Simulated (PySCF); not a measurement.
# HF/STO-3G run of HBr (hydrogen bromide)

What is the vertical singlet–triplet gap of HBr (hydrogen bromide) at HF/STO-3G? The job is set up through a Python script.

The results are computed with PySCF 2.14.0.

4 further runs of the same task are left out: 4 set aside as unsound or not needed. Runs told in other sessions of the task aren't counted.

**Experimental background.**

Compiled equilibrium bond lengths of gaseous HBr are 0.1414 nm from spectroscopy [12] and 1.4145 Å from microwave spectroscopy [14]; a bond length of 1.41 Å is also tabulated [13]. Rotational constants were obtained from infrared line positions of the gas in an absorption cell, with a grating spectrometer that fully separated the lines of the two bromine isotopes [8]. For H⁷⁹Br, B₀ is 8.3516 ± 0.0001 cm⁻¹ and B₁ is 8.1190 ± 0.0001 cm⁻¹; for H⁸¹Br they are 8.3490 ± 0.0002 and 8.1165 ± 0.0002 cm⁻¹ [8]. The derived equilibrium constant of H⁷⁹Br, Bₑ = 8.4678 ± 0.0001 cm⁻¹ [8], is the one that corresponds to a calculated minimum-energy geometry. A compiled B of 8.46 cm⁻¹ [7] lies close to this equilibrium constant and well above B₀. The same infrared study places the fundamental of H⁷⁹Br at 2558.939 ± 0.001 cm⁻¹, and the first overtone at 5027.378 cm⁻¹ for H⁷⁹Br and 5026.636 cm⁻¹ for H⁸¹Br [8]. It also quotes a third overtone of H⁷⁹Br at 9694.495 cm⁻¹ from earlier photographic work [8]. Anharmonic analysis of the band centres gives a harmonic frequency ωₑ of 2649.855 cm⁻¹ for H⁷⁹Br [8]. Anharmonicity thus lowers the fundamental by about 91 cm⁻¹, and a harmonic calculation belongs beside ωₑ. Of the compiled stretching frequencies, 2558 cm⁻¹ for the vapour [18] matches the fundamental and 2650 cm⁻¹ [12] the harmonic value.

The compiled dissociation energies are 87.5 kcal/mol at 298 K [1], 87 kcal/mol [3] and 362 kJ/mol [2], which agree to within about 4 kJ/mol. A static well depth computed without spin-orbit coupling lies higher than the dissociation energy at absolute zero for two reasons: the zero-point energy of the molecule takes away about 16 kJ/mol, and the spin-orbit stabilisation of the free bromine atom about 15 kJ/mol more. At 298 K, thermal enthalpy restores about 4 kJ/mol. The enthalpy of formation of the gas from the elements is compiled as −36.2 kJ/mol [4, 5] and as −8.66 kcal/mol [6], the same value in different units; at 298 K the reference state of bromine is the liquid, so a calculation that starts from gaseous Br₂ must also include its vaporisation. The permanent dipole moment is compiled as 2.74 × 10⁻³⁰ C m [9], 0.82 D [10] and 0.827 D [11], which agree to about one per cent. Mean polarisability volumes are 3.49 Å³ from molar refraction [16], 3.58 × 10⁻²⁴ cm³ in an older compilation [15] and 3.61 × 10⁻²⁴ cm³ [17]; 1 Å³ equals 10⁻²⁴ cm³, so these values span 0.12 Å³. For the deuterated molecule DBr, the magnitude of the ⁷⁹Br nuclear quadrupole coupling is compiled as 533 MHz [19]. Comparison with a computed electric field gradient also requires the quadrupole moment of the ⁷⁹Br nucleus.

Sources

[1] a printed reference work, on bond dissociation energies of gaseous molecules
[2] a printed reference work, on chemical bonds, bond energies and intermolecular forces
[3] a printed reference work, on electronegativity, bond polarity and oxidation numbers
[4] a printed reference work, on thermochemical and physical properties of inorganic compounds
[5] a printed reference work, on standard thermodynamic data of elements and compounds
[6] a printed reference work, on heats and free energies of formation of compounds
[7] a printed reference work, on rotational energy levels and spectroscopy of linear molecules
[8] "Infrared Spectrum of Hydrobromic Aid" (1960, doi:10.6028/jres.064A.039)
[9] a printed reference work, on preparation and properties of halogens and hydrogen halides
[10] a printed reference work, on bond lengths and dipole moments of small molecules
[11] a printed reference work, on permittivity and dipole moments of gases
[12] a printed reference work, on molecular spectroscopy data for small molecules
[13] a printed reference work, on bond energies and bond lengths of simple molecules
[14] a printed reference work, on bond lengths and angles of gas-phase inorganic molecules
[15] a printed reference work, on heats of formation and intermolecular forces of molecules
[16] a printed reference work, on dipole moments and polarizabilities of small molecules
[17] a printed reference work, on molecular dipole moments, polarizabilities and electron affinities
[18] a printed reference work, on XH stretching frequencies of simple hydrides
[19] a printed reference work, on nuclear quadrupole coupling in diatomic halides

The runs below aren't set against these values.

**1. The molecule**

The species is HBr (2 atoms), meant as a singlet with charge 0. As SMILES, `Br`. Geometry: relaxed at GFN2-xTB.

Bond lengths: Br1–H2 1.401 Å.

**2. The energy at HF/STO-3G**

Input file job.py:

```python
# Br
from pyscf import gto, scf

molecule = gto.Mole()
molecule.atom = [
    ('Br', (-0.594900, 0.214950, -0.300840)),
    ('H', (0.594900, -0.214950, 0.300840)),
]
molecule.verbose = 3
molecule.basis = 'sto-3g'
molecule.charge = 0
molecule.max_memory = 1860
molecule.spin = 0
molecule.build()

calc0 = scf.RHF(molecule)
calc0.conv_tol = 1e-10
calc0.kernel()
if not calc0.converged:
    calc0 = calc0.newton().run(calc0.mo_coeff, calc0.mo_occ)

e_final = calc0.e_tot
print('E = %.10f Eh' % e_final)
```

Started as:

```sh
$ OMP_NUM_THREADS=1 python job.py
```

Log:

```text
converged SCF energy = -2545.22812156353
E = -2545.2281215635 Eh
```

It took 0.3 s on 1 thread of AMD EPYC 9R45 (Zen 5), shared host; peak memory 0.1 GiB.

**3. The triplet, same level**

Input file run.py:

```python
from pyscf import gto

molecule = gto.Mole()
molecule.atom = '''
Br    -1.124198     0.406197    -0.568505
H      1.124198    -0.406197     0.568505
'''
molecule.basis = 'sto-3g'
molecule.charge = 0
molecule.max_memory = 1860
molecule.verbose = 4
molecule.unit = 'bohr'
molecule.spin = 2
molecule.build()

mf = molecule.UHF()
mf.conv_tol = 1e-10
mf.kernel()
if not mf.converged:
    mf = mf.newton().run(mf.mo_coeff, mf.mo_occ)

e_final = mf.e_tot
print('E = %.10f Eh' % e_final)
```

Started as:

```sh
$ OMP_NUM_THREADS=1 python run.py
```

Log:

```text
PySCF version 2.14.0

[INPUT] num. atoms = 2
[INPUT] num. electrons = 36
[INPUT] charge = 0
[INPUT] spin (= nelec alpha-beta = 2S) = 2
[INPUT] symmetry False subgroup None
[INPUT] Mole.unit = bohr
[INPUT] Symbol           X                Y                Z      unit          X                Y                Z       unit  Magmom
[INPUT]  1 Br    -0.594899962162   0.214950195544  -0.300839890294 AA   -1.124198000000   0.406197000000  -0.568505000000 Bohr   0.0
[INPUT]  2 H      0.594899962162  -0.214950195544   0.300839890294 AA    1.124198000000  -0.406197000000   0.568505000000 Bohr   0.0

nuclear repulsion = 13.2211468360671
number of shells = 9
number of NR pGTOs = 57
number of NR cGTOs = 19
basis = sto-3g
ecp = {}

******** <class 'pyscf.scf.uhf.UHF'> ********
method = UHF
initial guess = minao
damping factor = 0
level_shift factor = 0
DIIS = <class 'pyscf.scf.diis.CDIIS'>
diis_start_cycle = 1
diis_space = 8
diis_damp = 0
SCF conv_tol = 1e-10
SCF conv_tol_grad = None
SCF max_cycles = 50
direct_scf = True
direct_scf_tol = 1e-13
number electrons alpha = 19  beta = 17
Set gradient conv threshold to 1e-05
init E= -2541.34637996218
cycle= 1 E= -2544.90254954606  delta_E= -3.56  |g|= 0.0783  |ddm|=  2.3
cycle= 2 E= -2544.90519089204  delta_E= -0.00264  |g|= 0.0148  |ddm|= 0.0794
cycle= 3 E= -2544.90545489108  delta_E= -0.000264  |g|= 0.00369  |ddm|= 0.0317
cycle= 4 E= -2544.90547452333  delta_E= -1.96e-05  |g|= 0.000146  |ddm|= 0.0112
cycle= 5 E= -2544.90547454259  delta_E= -1.93e-08  |g|= 1.38e-05  |ddm|= 0.000288
cycle= 6 E= -2544.90547454276  delta_E= -1.74e-10  |g|= 3.67e-07  |ddm|= 3.13e-05
cycle= 7 E= -2544.90547454276  delta_E= -9.09e-13  |g|= 2.61e-08  |ddm|= 5.9e-07
Extra cycle  E= -2544.90547454276  delta_E= 1.82e-12  |g|= 5.23e-09  |ddm|= 1.85e-08
converged SCF energy = -2544.90547454276  <S^2> = 2  2S+1 = 3
E = -2544.9054745428 Eh
```

It took 0.38 s on 1 thread of AMD EPYC 9R45 (Zen 5), shared host; peak memory 0.12 GiB.

**4. Results**

At HF/STO-3G:

| quantity | value |
| --- | --- |
| singlet: total energy | -2545.22812 Eh |
| singlet: dipole moment | 1.29 D |
| singlet: HOMO energy | -9.10 eV |
| singlet: LUMO energy | 11.03 eV |
| singlet: HOMO–LUMO gap | 20.13 eV |
| triplet: total energy | -2544.90547 Eh |
| triplet: dipole moment | 1.27 D |
| triplet: HOMO energy (highest over α and β) | -0.40 eV |
| triplet: LUMO energy (lowest over α and β) | 2.02 eV |
| triplet: ⟨S²⟩ | 2.000 |
| vertical energy of the triplet above the singlet | 8.780 eV |

**Reading.** At this shape the triplet lies 8.78 eV (847 kJ/mol) above the singlet. In a minimal basis such a difference can be off by several eV, whatever the method.
